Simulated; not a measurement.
# CH₆Si: geometry at several levels

Wanted for CH₆Si: geometry at several levels.

Program: an electronic-structure code. Level of theory: the levels named in each step. These are calculated values, not measurements.

**The experiment to reproduce.**

Methylsilane is a symmetric rotor whose threefold axis runs along the C–Si bond. A compilation of rotational spectroscopy gives the rotational constant B, perpendicular to that axis, as 10968.96 MHz [5]. The compiled C–Si bond length is 1.867 Å [4], and the compiled electric dipole moment of the gas-phase molecule is 0.735 D [1].

The gas-phase heat of formation from the elements is listed as −8.0 kcal/mol, a compiled experimental value [3]. For breaking one Si–H bond to give CH₃SiH₂ and H, a reference work lists an enthalpy of 374.9 kJ/mol at 298 K [6]; this is an older value, and later work puts it higher. Zero-point energy, only partly offset by thermal terms, places this enthalpy roughly 20 kJ/mol below the static bond energy.

Fragmentation on ionization was studied in the gas phase by electron impact with the retarding potential difference method. The compiled appearance energies are 11.45 ± 0.05 eV for CH₄Si⁺, formed with loss of H₂, 11.80 ± 0.05 eV for CH₅Si⁺, formed with loss of H, and 14.05 ± 0.05 eV for CH₃Si⁺, formed with loss of H₂ and H [2]. Among these three channels, loss of H₂ thus opens first, 0.35 eV below loss of a hydrogen atom. These energies are onsets of ion formation, not adiabatic reaction energies.

Sources

[1] a printed reference work, on gas-phase electric dipole moments of small molecules
[2] a printed reference work, on ionization and appearance potentials of silicon compounds
[3] a printed reference work, on calculated and experimental heats of formation of molecules
[4] a printed reference work, on pi bonding and geometry of small molecules
[5] a printed reference work, on rotational energy levels of symmetric rotor molecules
[6] a printed reference work, on bond dissociation energies of polyatomic molecules

Compared below:

NIST CCCBDB Release 22 (SRD 101), experimental dipoles reports, for the gas of CH6Si: dipole moment 0.735 D.

The runs below are set against these values where they give the same quantity.

### 1 The structure to begin with

Bond lengths: C1–Si2 1.896 Å, C1–H3 1.087 Å, C1–H4 1.086 Å, C1–H5 1.087 Å, Si2–H6 1.465 Å, Si2–H7 1.465 Å, Si2–H8 1.465 Å. Angles: C1–Si2–H6 109.5°, C1–Si2–H7 109.5°, C1–Si2–H8 109.5°, H6–Si2–H7 109.4°, H6–Si2–H8 109.4°, H7–Si2–H8 109.4°, Si2–C1–H3 111.3°, Si2–C1–H4 111.4°, Si2–C1–H5 111.3°, H3–C1–H4 107.6°, H3–C1–H5 107.6°, H4–C1–H5 107.6°.

Coordinates:

```xyz
8

C    -1.2749   -0.1531    0.0192
Si    0.6070    0.0728   -0.0091
H    -1.7427    0.5221    0.7315
H    -1.5478   -1.1659    0.2998
H    -1.7107    0.0457   -0.9571
H     0.9297    1.4457   -0.4047
H     1.1981   -0.8622   -0.9692
H     1.1517   -0.1902    1.3250
```

### 2 A rough first relaxation, PBE-D4/def2-SVP

This run stands in another session on the same molecule. It ended at:

```xyz
8

C    -1.2892   -0.1543    0.0192
Si    0.5879    0.0706   -0.0088
H    -1.7590    0.5408    0.7439
H    -1.5582   -1.1893    0.3115
H    -1.7253    0.0450   -0.9805
H     0.9514    1.4763   -0.4093
H     1.2247   -0.8768   -0.9916
H     1.1781   -0.1974    1.3509
```

### 3 Relaxation, HF/STO-3G

Contents of input.yaml:

```yaml
crystal:
  periodic: [false, false, false]
  atoms:
    - { symbol: C, position_ang: [-1.28922491, -0.15426743, 0.01915431] }
    - { symbol: Si, position_ang: [0.587927, 0.07055052, -0.0087578] }
    - { symbol: H, position_ang: [-1.75899962, 0.54081278, 0.74394795] }
    - { symbol: H, position_ang: [-1.55824278, -1.18931672, 0.31148189] }
    - { symbol: H, position_ang: [-1.7252606, 0.04500996, -0.98050163] }
    - { symbol: H, position_ang: [0.9514476, 1.47633511, -0.40930114] }
    - { symbol: H, position_ang: [1.22465676, -0.87681756, -0.99155056] }
    - { symbol: H, position_ang: [1.17811654, -0.19735668, 1.35091697] }
basis:
  gaussian: { orbitals: STO-3G }
hamiltonian:
  xc: hf
relax:
  f_tol: 0.002
  max_steps: 150
```

Command:

```bash
$ dft run input.yaml --threads 2 --pin off --max-ram 5120MiB --backend cpu --events-out ev --progress --plain --runs-dir out
```

What it wrote, shortened:

```text
Warning: RAYON_NUM_THREADS=2 ignored (pool sized by the plan → 2); use --threads N
[...]
Functional definition: HF
[...]
266 factors; integrals over basis functions are off by at most 1.2e-5 eV
[...]
mean field -8884.49389066 eV, -326.4991283556 hartree, gradient 2.3e-5 eV, S^2 0.000000; 0 other end points of the search recorded, 0 dependent functions left out
[...]
reference -8884.49389066 eV, -326.4991283556 hartree; 13, 13 occupied and 7, 7 virtual orbitals, 266 factors
relax step   1: F+E_penalty+E_count = -8884.49389066 eV  Δ(F+E_penalty+E_count) = +0.000e0 eV  max|allowed force component| = 1.996e0 eV/Å  Δτ_max = 0.0000 Å  (22 SCF iters, accepted)
[...]
relax step   5: F+E_penalty+E_count = -8884.83885934 eV  Δ(F+E_penalty+E_count) = -8.406e-6 eV  max|allowed force component| = 2.114e-3 eV/Å  Δτ_max = 0.0007 Å  (17 SCF iters, accepted)
[...]
relax step   6: F+E_penalty+E_count = -8884.83885943 eV  Δ(F+E_penalty+E_count) = -9.346e-8 eV  max|allowed force component| = 3.427e-4 eV/Å  Δτ_max = 0.0001 Å  (16 SCF iters, accepted)
266 factors; integrals over basis functions are off by at most 1.3e-5 eV
mean field -8884.83885943 eV, -326.5118057240 hartree, gradient 6.8e-5 eV, S^2 0.000000; 1 other end points of the search recorded, 0 dependent functions left out
[...]
reference -8884.83885943 eV, -326.5118057240 hartree; 13, 13 occupied and 7, 7 virtual orbitals, 266 factors
Total energy: -8884.83885943 eV, -326.5118057240 hartree
Atom 0 at    -1.258497    -0.150585     0.018697 Å, force     0.000343     0.000041    -0.000005 eV/Å
Atom 1 at     0.589206     0.070712    -0.008778 Å, force    -0.000124    -0.000015     0.000002 eV/Å
Atom 2 at    -1.724928     0.525250     0.723588 Å, force    -0.000067     0.000085    -0.000044 eV/Å
Atom 3 at    -1.529479    -1.158712     0.304061 Å, force    -0.000053    -0.000014     0.000103 eV/Å
Atom 4 at    -1.691932     0.041474    -0.954150 Å, force    -0.000046    -0.000091    -0.000057 eV/Å
Atom 5 at     0.917338     1.402088    -0.387838 Å, force    -0.000020     0.000022     0.000068 eV/Å
Atom 6 at     1.176363    -0.829353    -0.941005 Å, force    -0.000024     0.000045    -0.000054 eV/Å
Atom 7 at     1.132350    -0.185924     1.280814 Å, force    -0.000009    -0.000072    -0.000013 eV/Å
Dipole moment:    -0.015041    -0.001801     0.000226 e Å
```

It took 1.1 s on 2 threads of Arm Neoverse V1, shared host; peak memory 0.083 GiB.

Relaxation path:

```
step  E - E(step 1) (eV)  largest force component (eV/Å)
   1              0.0000                          1.9964
   2             -0.3366                          0.6652
   3             -0.3449                          0.0364
   4             -0.3450                          0.0061
   5             -0.3450                          0.0021
   6             -0.3450                          0.0003
```

Step 1 is the start.

Before: Bond lengths: C1–Si2 1.891 Å, C1–H3 1.109 Å, C1–H4 1.109 Å, C1–H5 1.109 Å, Si2–H6 1.506 Å, Si2–H7 1.506 Å, Si2–H8 1.506 Å. Angles: C1–Si2–H6 110.8°, C1–Si2–H7 110.8°, C1–Si2–H8 110.8°, H6–Si2–H7 108.1°, H6–Si2–H8 108.1°, H7–Si2–H8 108.1°, Si2–C1–H3 110.8°, Si2–C1–H4 110.8°, Si2–C1–H5 110.8°, H3–C1–H4 108.1°, H3–C1–H5 108.1°, H4–C1–H5 108.1°.

After: Bond lengths: C1–Si2 1.861 Å, C1–H3 1.082 Å, C1–H4 1.082 Å, C1–H5 1.082 Å, Si2–H6 1.423 Å, Si2–H7 1.423 Å, Si2–H8 1.423 Å. Angles: C1–Si2–H6 110.1°, C1–Si2–H7 110.1°, C1–Si2–H8 110.1°, H6–Si2–H7 108.8°, H6–Si2–H8 108.8°, H7–Si2–H8 108.8°, Si2–C1–H3 111.3°, Si2–C1–H4 111.3°, Si2–C1–H5 111.3°, H3–C1–H4 107.6°, H3–C1–H5 107.6°, H4–C1–H5 107.6°.

### 4 Relaxation, HF/6-31G*

input.yaml: that of step 3 with these lines changed.

```diff
@@ -12,3 +12,3 @@
 basis:
-  gaussian: { orbitals: STO-3G }
+  gaussian: { orbitals: "6-31G*" }
 hamiltonian:
```

Command:

```bash
$ dft run input.yaml --threads 2 --pin off --max-ram 5120MiB --backend cpu --events-out ev --progress --plain --runs-dir out
```

What it wrote, shortened:

```text
Warning: RAYON_NUM_THREADS=2 ignored (pool sized by the plan → 2); use --threads N
[...]
[... 1 set-up line as earlier in the session ...]
[...]
543 factors; integrals over basis functions are off by at most 6.1e-4 eV
[...]
mean field -8987.11898734 eV, -330.2705310967 hartree, gradient 1.6e-5 eV, S^2 0.000000; 0 other end points of the search recorded, 0 dependent functions left out
[...]
reference -8987.11898734 eV, -330.2705310967 hartree; 13, 13 occupied and 33, 33 virtual orbitals, 543 factors
relax step   1: F+E_penalty+E_count = -8987.11898734 eV  Δ(F+E_penalty+E_count) = +0.000e0 eV  max|allowed force component| = 7.509e-1 eV/Å  Δτ_max = 0.0000 Å  (24 SCF iters, accepted)
[...]
relax step   4: F+E_penalty+E_count = -8987.17019754 eV  Δ(F+E_penalty+E_count) = -5.132e-6 eV  max|allowed force component| = 5.592e-3 eV/Å  Δτ_max = 0.0004 Å  (14 SCF iters, accepted)
[...]
reference -8987.17019834 eV, -330.2724130662 hartree; 13, 13 occupied and 33, 33 virtual orbitals, 543 factors
Total energy: -8987.17019834 eV, -330.2724130662 hartree
Atom 0 at    -1.283968    -0.153634     0.019074 Å, force     0.000572     0.000032     0.000011 eV/Å
Atom 1 at     0.590538     0.070869    -0.008799 Å, force    -0.000827    -0.000042    -0.000019 eV/Å
Atom 2 at    -1.748890     0.526234     0.727015 Å, force     0.000012     0.000158     0.000083 eV/Å
Atom 3 at    -1.552458    -1.166072     0.306186 Å, force     0.000014    -0.000152     0.000094 eV/Å
Atom 4 at    -1.715651     0.039391    -0.958650 Å, force     0.000038    -0.000001    -0.000176 eV/Å
Atom 5 at     0.943242     1.451764    -0.401412 Å, force     0.000093    -0.000102     0.000069 eV/Å
Atom 6 at     1.211577    -0.859855    -0.974967 Å, force     0.000047     0.000112     0.000061 eV/Å
Atom 7 at     1.166031    -0.193748     1.326942 Å, force     0.000052    -0.000004    -0.000123 eV/Å
Dipole moment:    -0.139806    -0.016748     0.002081 e Å
```

Run time: 1.8 s. Hardware: 2 threads of Arm Neoverse V1, shared host; peak memory 0.093 GiB.

Relaxation path:

```csv
step,energy from step 1 (eV),largest force component (eV/Å)
1,0.0000,0.7509
2,-0.0495,0.2084
3,-0.0512,0.0159
4,-0.0512,0.0056
5,-0.0512,0.0008
```

Step 1 is the start.

Before: Bond lengths: C1–Si2 1.891 Å, C1–H3 1.109 Å, C1–H4 1.109 Å, C1–H5 1.109 Å, Si2–H6 1.506 Å, Si2–H7 1.506 Å, Si2–H8 1.506 Å. Angles: C1–Si2–H6 110.8°, C1–Si2–H7 110.8°, C1–Si2–H8 110.8°, H6–Si2–H7 108.1°, H6–Si2–H8 108.1°, H7–Si2–H8 108.1°, Si2–C1–H3 110.8°, Si2–C1–H4 110.8°, Si2–C1–H5 110.8°, H3–C1–H4 108.1°, H3–C1–H5 108.1°, H4–C1–H5 108.1°.

After: Bond lengths: C1–Si2 1.888 Å, C1–H3 1.086 Å, C1–H4 1.086 Å, C1–H5 1.086 Å, Si2–H6 1.478 Å, Si2–H7 1.478 Å, Si2–H8 1.478 Å. Angles: C1–Si2–H6 110.6°, C1–Si2–H7 110.6°, C1–Si2–H8 110.6°, H6–Si2–H7 108.3°, H6–Si2–H8 108.3°, H7–Si2–H8 108.3°, Si2–C1–H3 111.1°, Si2–C1–H4 111.1°, Si2–C1–H5 111.1°, H3–C1–H4 107.8°, H3–C1–H5 107.8°, H4–C1–H5 107.8°.

### 5 Relaxation, LDA/def2-SVP

input.yaml: that of step 4 with these lines changed.

```diff
@@ -12,5 +12,5 @@
 basis:
-  gaussian: { orbitals: "6-31G*" }
+  gaussian: { orbitals: def2-SVP }
 hamiltonian:
-  xc: hf
+  xc: lda
 relax:
```

Command:

```bash
$ dft run input.yaml --threads 2 --pin off --max-ram 5120MiB --backend cpu --events-out ev --progress --plain --runs-dir out
```

What it wrote, shortened:

```text
Warning: RAYON_NUM_THREADS=2 ignored (pool sized by the plan → 2); use --threads N
[...]
Functional definition: SPW92
[...]
702 factors; their error is unknown
[...]
mean field -8965.77938795 eV, -329.4863152838 hartree, gradient 3.5e-5 eV, S^2 0.000000; 0 other end points of the search recorded, 0 dependent functions left out
[...]
reference -8965.77941747 eV, -329.4863163686 hartree; 13, 13 occupied and 49, 49 virtual orbitals, 702 factors
relax step   1: F+E_penalty+E_count = -8965.77938795 eV  Δ(F+E_penalty+E_count) = +0.000e0 eV  max|allowed force component| = 3.741e-1 eV/Å  Δτ_max = 0.0000 Å  (22 SCF iters, accepted)
[...]
relax step   4: F+E_penalty+E_count = -8965.78326381 eV  Δ(F+E_penalty+E_count) = -1.207e-5 eV  max|allowed force component| = 4.909e-3 eV/Å  Δτ_max = 0.0006 Å  (18 SCF iters, accepted)
[...]
reference -8965.78329456 eV, -329.4864588489 hartree; 13, 13 occupied and 49, 49 virtual orbitals, 702 factors
Total energy: -8965.78329456 eV, -329.4864588489 hartree
Atom 0 at    -1.280665    -0.153239     0.019026 Å, force    -0.000638    -0.000085     0.000014 eV/Å
Atom 1 at     0.576206     0.069156    -0.008587 Å, force    -0.000165    -0.000009    -0.000003 eV/Å
Atom 2 at    -1.750377     0.544044     0.744054 Å, force     0.000258    -0.000352    -0.000428 eV/Å
Atom 3 at    -1.549150    -1.189540     0.313125 Å, force     0.000145     0.000581    -0.000120 eV/Å
Atom 4 at    -1.716308     0.045186    -0.982643 Å, force     0.000250    -0.000150     0.000538 eV/Å
Atom 5 at     0.943618     1.475673    -0.408246 Å, force     0.000035     0.000159    -0.000013 eV/Å
Atom 6 at     1.216720    -0.877087    -0.992138 Å, force     0.000057    -0.000082    -0.000126 eV/Å
Atom 7 at     1.170376    -0.199242     1.350798 Å, force     0.000057    -0.000061     0.000138 eV/Å
Dipole moment:    -0.185111    -0.022172     0.002753 e Å
```

Wall time 2.7 s (2 threads of Arm Neoverse V1, shared host); peak memory 0.11 GiB.

Step by step:

| step | energy from step 1 (eV) | largest force component (eV/Å) |
| --- | --- | --- |
| 1 | 0.0000 | 0.3740 |
| 2 | -0.0031 | 0.1753 |
| 3 | -0.0039 | 0.0173 |
| 4 | -0.0039 | 0.0049 |
| 5 | -0.0039 | 0.0006 |

Step 1 is the start.

Before: Bond lengths: C1–Si2 1.891 Å, C1–H3 1.109 Å, C1–H4 1.109 Å, C1–H5 1.109 Å, Si2–H6 1.506 Å, Si2–H7 1.506 Å, Si2–H8 1.506 Å. Angles: C1–Si2–H6 110.8°, C1–Si2–H7 110.8°, C1–Si2–H8 110.8°, H6–Si2–H7 108.1°, H6–Si2–H8 108.1°, H7–Si2–H8 108.1°, Si2–C1–H3 110.8°, Si2–C1–H4 110.8°, Si2–C1–H5 110.8°, H3–C1–H4 108.1°, H3–C1–H5 108.1°, H4–C1–H5 108.1°.

After: Bond lengths: C1–Si2 1.870 Å, C1–H3 1.110 Å, C1–H4 1.110 Å, C1–H5 1.110 Å, Si2–H6 1.508 Å, Si2–H7 1.508 Å, Si2–H8 1.508 Å. Angles: C1–Si2–H6 110.9°, C1–Si2–H7 110.9°, C1–Si2–H8 110.9°, H6–Si2–H7 108.0°, H6–Si2–H8 108.0°, H7–Si2–H8 108.0°, Si2–C1–H3 110.8°, Si2–C1–H4 110.8°, Si2–C1–H5 110.8°, H3–C1–H4 108.1°, H3–C1–H5 108.1°, H4–C1–H5 108.1°.

### 6 Relaxation, PBE-D4/def2-SVP

input.yaml: that of step 5 with these lines changed.

```diff
@@ -14,3 +14,4 @@
 hamiltonian:
-  xc: lda
+  xc: pbe
+  dispersion: d4
 relax:
```

Command:

```bash
$ dft run input.yaml --threads 2 --pin off --max-ram 5120MiB --backend cpu --events-out ev --progress --plain --runs-dir out
```

What it wrote, shortened:

```text
Warning: RAYON_NUM_THREADS=2 ignored (pool sized by the plan → 2); use --threads N
[...]
Functional definition: PBE
[...]
702 factors; their error is unknown
[...]
mean field -9003.10908310 eV, -330.8581562773 hartree, gradient 7.6e-5 eV, S^2 0.000000; 0 other end points of the search recorded, 0 dependent functions left out
[...]
reference -9003.10911449 eV, -330.8581574310 hartree; 13, 13 occupied and 49, 49 virtual orbitals, 702 factors
relax step   1: F+E_penalty+E_count = -9003.21057987 eV  Δ(F+E_penalty+E_count) = +0.000e0 eV  max|allowed force component| = 4.303e-3 eV/Å  Δτ_max = 0.0000 Å  (21 SCF iters, accepted)
[...]
relax step   2: F+E_penalty+E_count = -9003.21058087 eV  Δ(F+E_penalty+E_count) = -9.985e-7 eV  max|allowed force component| = 1.591e-3 eV/Å  Δτ_max = 0.0004 Å  (15 SCF iters, accepted)
702 factors; their error is unknown
[...]
mean field -9003.10908274 eV, -330.8581562641 hartree, gradient 7.5e-5 eV, S^2 0.000000; 1 other end points of the search recorded, 0 dependent functions left out
[...]
reference -9003.10911413 eV, -330.8581574178 hartree; 13, 13 occupied and 49, 49 virtual orbitals, 702 factors
Total energy: -9003.21061226 eV, -330.8618874053 hartree
Atom 0 at    -1.289288    -0.154276     0.019156 Å, force    -0.001591    -0.000181     0.000019 eV/Å
Atom 1 at     0.587830     0.070547    -0.008760 Å, force    -0.000358    -0.000059     0.000013 eV/Å
Atom 2 at    -1.758916     0.541080     0.743707 Å, force     0.000583    -0.000235    -0.000572 eV/Å
Atom 3 at    -1.558115    -1.189227     0.311824 Å, force     0.000514     0.000704     0.000008 eV/Å
Atom 4 at    -1.725105     0.044689    -0.980605 Å, force     0.000599    -0.000262     0.000537 eV/Å
Atom 5 at     0.951389     1.476415    -0.409060 Å, force     0.000071     0.000175     0.000097 eV/Å
Atom 6 at     1.224559    -0.876662    -0.991739 Å, force     0.000078     0.000013    -0.000198 eV/Å
Atom 7 at     1.178067    -0.197616     1.350867 Å, force     0.000103    -0.000154     0.000095 eV/Å
Dipole moment:    -0.170822    -0.020459     0.002540 e Å
```

It took 1.8 s on 2 threads of Arm Neoverse V1, shared host; peak memory 0.11 GiB.

Step by step:

```
step  energy from step 1 (eV)  largest force component (eV/Å)
   1                   0.0000                          0.0043
   2                   0.0000                          0.0016
```

Step 1 is the start.

Before: Bond lengths: C1–Si2 1.891 Å, C1–H3 1.109 Å, C1–H4 1.109 Å, C1–H5 1.109 Å, Si2–H6 1.506 Å, Si2–H7 1.506 Å, Si2–H8 1.506 Å. Angles: C1–Si2–H6 110.8°, C1–Si2–H7 110.8°, C1–Si2–H8 110.8°, H6–Si2–H7 108.1°, H6–Si2–H8 108.1°, H7–Si2–H8 108.1°, Si2–C1–H3 110.8°, Si2–C1–H4 110.8°, Si2–C1–H5 110.8°, H3–C1–H4 108.1°, H3–C1–H5 108.1°, H4–C1–H5 108.1°.

After: Bond lengths: C1–Si2 1.891 Å, C1–H3 1.109 Å, C1–H4 1.109 Å, C1–H5 1.109 Å, Si2–H6 1.506 Å, Si2–H7 1.506 Å, Si2–H8 1.506 Å. Angles: C1–Si2–H6 110.8°, C1–Si2–H7 110.8°, C1–Si2–H8 110.8°, H6–Si2–H7 108.1°, H6–Si2–H8 108.1°, H7–Si2–H8 108.1°, Si2–C1–H3 110.8°, Si2–C1–H4 110.8°, Si2–C1–H5 110.8°, H3–C1–H4 108.1°, H3–C1–H5 108.1°, H4–C1–H5 108.1°.

### 7 Relaxation, PBE0-D4/def2-TZVPP

This run stands in another session on the same molecule. It ended at:

```xyz
8

C    -1.2787   -0.1530    0.0190
Si    0.5782    0.0694   -0.0086
H    -1.7412    0.5322    0.7318
H    -1.5434   -1.1717    0.3079
H    -1.7077    0.0421   -0.9655
H     0.9365    1.4584   -0.4035
H     1.2063   -0.8661   -0.9802
H     1.1605   -0.1962    1.3345
```

### 8 Relaxation, MP2/def2-TZVPP

Contents of input.yaml:

```yaml
crystal:
  periodic: [false, false, false]
  atoms:
    - { symbol: C, position_ang: [-1.27873304, -0.15300618, 0.01899678] }
    - { symbol: Si, position_ang: [0.57818396, 0.06939247, -0.00861641] }
    - { symbol: H, position_ang: [-1.74116555, 0.53215084, 0.73177813] }
    - { symbol: H, position_ang: [-1.54338241, -1.17174493, 0.30791402] }
    - { symbol: H, position_ang: [-1.70771454, 0.04210618, -0.96550678] }
    - { symbol: H, position_ang: [0.93646918, 1.45836718, -0.40352073] }
    - { symbol: H, position_ang: [1.20628751, -0.86611069, -0.98015641] }
    - { symbol: H, position_ang: [1.16047489, -0.19620489, 1.33450139] }
basis:
  gaussian: { orbitals: def2-TZVPP }
correlation:
  method: mp2
relax:
  f_tol: 0.002
  max_steps: 40
```

Command:

```bash
$ dft run input.yaml --threads 2 --pin off --max-ram 5120MiB --backend cpu --events-out ev --progress --plain --runs-dir out
```

What it wrote, shortened:

```text
Warning: RAYON_NUM_THREADS=2 ignored (pool sized by the plan → 2); use --threads N
[...]
[... 1 set-up line as earlier in the session ...]
[...]
1018 factors; integrals over basis functions are off by at most 2.8e-4 eV
[...]
mean field -8988.50478264 eV, -330.3214581347 hartree, gradient 1.9e-6 eV, S^2 0.000000; 0 other end points of the search recorded, 0 dependent functions left out
6 core orbitals not correlated: weight in the atoms' cores, before any rotation towards them, 1.000 or more for the frozen orbitals, at most 0.000 for the correlated occupied ones
reference -8988.50478264 eV, -330.3214581347 hartree; 7, 7 occupied and 144, 144 virtual orbitals, 1018 factors
second order -8.65873263 eV of doubles, -0.00000000 eV of singles
[...]
relax step   1: F+E_penalty+E_count = -8997.16351527 eV  Δ(F+E_penalty+E_count) = +0.000e0 eV  max|allowed force component| = 2.553e-1 eV/Å  Δτ_max = 0.0000 Å  (35 SCF iters, accepted)
[...]
second order -8.65765953 eV of doubles, -0.00000000 eV of singles
[...]
Total energy: -8997.16693729 eV, -330.6397864466 hartree
Atom 0 at    -1.277940    -0.152914     0.018986 Å, force     0.000779     0.000095    -0.000012 eV/Å
Atom 1 at     0.581460     0.069784    -0.008665 Å, force     0.000820     0.000099    -0.000013 eV/Å
Atom 2 at    -1.737912     0.531064     0.729835 Å, force    -0.000498    -0.000063    -0.000014 eV/Å
Atom 3 at    -1.540575    -1.169015     0.307546 Å, force    -0.000502    -0.000042     0.000015 eV/Å
Atom 4 at    -1.704466     0.041579    -0.963335 Å, force    -0.000495    -0.000076     0.000021 eV/Å
Atom 5 at     0.932928     1.450440    -0.401032 Å, force    -0.000034    -0.000015     0.000013 eV/Å
Atom 6 at     1.201214    -0.860852    -0.974850 Å, force    -0.000037     0.000012     0.000003 eV/Å
Atom 7 at     1.155712    -0.195137     1.326904 Å, force    -0.000034    -0.000010    -0.000015 eV/Å
Dipole moment:    -0.149304    -0.017882     0.002220 e Å
Checks for a lower state left out: cluster_reference
```

It took 17 s on 2 threads of Arm Neoverse V1, shared host; peak memory 0.46 GiB.

The steps of the relaxation:

| step | E - E(step 1) (eV) | largest force component (eV/Å) |
| --- | --- | --- |
| 1 | 0.0000 | 0.2553 |
| 2 | -0.0032 | 0.0721 |
| 3 | -0.0034 | 0.0124 |
| 4 | -0.0034 | 0.0038 |
| 5 | -0.0034 | 0.0008 |

Step 1 is the start.

Before: Bond lengths: C1–Si2 1.870 Å, C1–H3 1.091 Å, C1–H4 1.091 Å, C1–H5 1.091 Å, Si2–H6 1.488 Å, Si2–H7 1.488 Å, Si2–H8 1.488 Å. Angles: C1–Si2–H6 110.7°, C1–Si2–H7 110.7°, C1–Si2–H8 110.7°, H6–Si2–H7 108.2°, H6–Si2–H8 108.2°, H7–Si2–H8 108.2°, Si2–C1–H3 110.8°, Si2–C1–H4 110.8°, Si2–C1–H5 110.8°, H3–C1–H4 108.1°, H3–C1–H5 108.1°, H4–C1–H5 108.1°.

After: Bond lengths: C1–Si2 1.873 Å, C1–H3 1.088 Å, C1–H4 1.088 Å, C1–H5 1.088 Å, Si2–H6 1.478 Å, Si2–H7 1.478 Å, Si2–H8 1.478 Å. Angles: C1–Si2–H6 110.6°, C1–Si2–H7 110.6°, C1–Si2–H8 110.6°, H6–Si2–H7 108.4°, H6–Si2–H8 108.4°, H7–Si2–H8 108.4°, Si2–C1–H3 110.8°, Si2–C1–H4 110.8°, Si2–C1–H5 110.8°, H3–C1–H4 108.2°, H3–C1–H5 108.2°, H4–C1–H5 108.2°.

### 9 The levels compared

| level | C1–Si2 (Å) | rotational constants (MHz) | dipole (D) | CPU time |
| --- | --- | --- | --- | --- |
| HF/STO-3G | 1.8611 | 59680, 11168, 11168 | 0.07 | 1.8 s |
| HF/6-31G* | 1.8881 | 56828, 10811, 10811 | 0.68 | 3.3 s |
| LDA/def2-SVP | 1.8703 | 54610, 10902, 10902 | 0.90 | 4.9 s |
| PBE-D4/def2-SVP | 1.8907 | 54673, 10717, 10717 | 0.83 | 3.4 s |
| PBE0-D4/def2-TZVPP | 1.8704 | 56151, 10964, 10964 | 0.83 | 20 s |
| MP2/def2-TZVPP | 1.8729 | 56656, 10968, 10968 | 0.72 | 34 s |

Constants are for the commonest isotopes at the equilibrium geometry; times are CPU times of the relaxations.

### 10 Outcome

| quantity | value |
| --- | --- |
| C1–Si2 at MP2/def2-TZVPP | 1.873 Å |

**Reading.** The C–Si distance spreads over 0.030 Å, from HF/STO-3G (shortest) to PBE-D4/def2-SVP. A measured dipole moment of CH6Si is 0.735 D (NIST CCCBDB Release 22 (SRD 101), experimental dipoles); the calculated 0.72 D misses it by -1.7 %. That is MP2/def2-TZVPP.
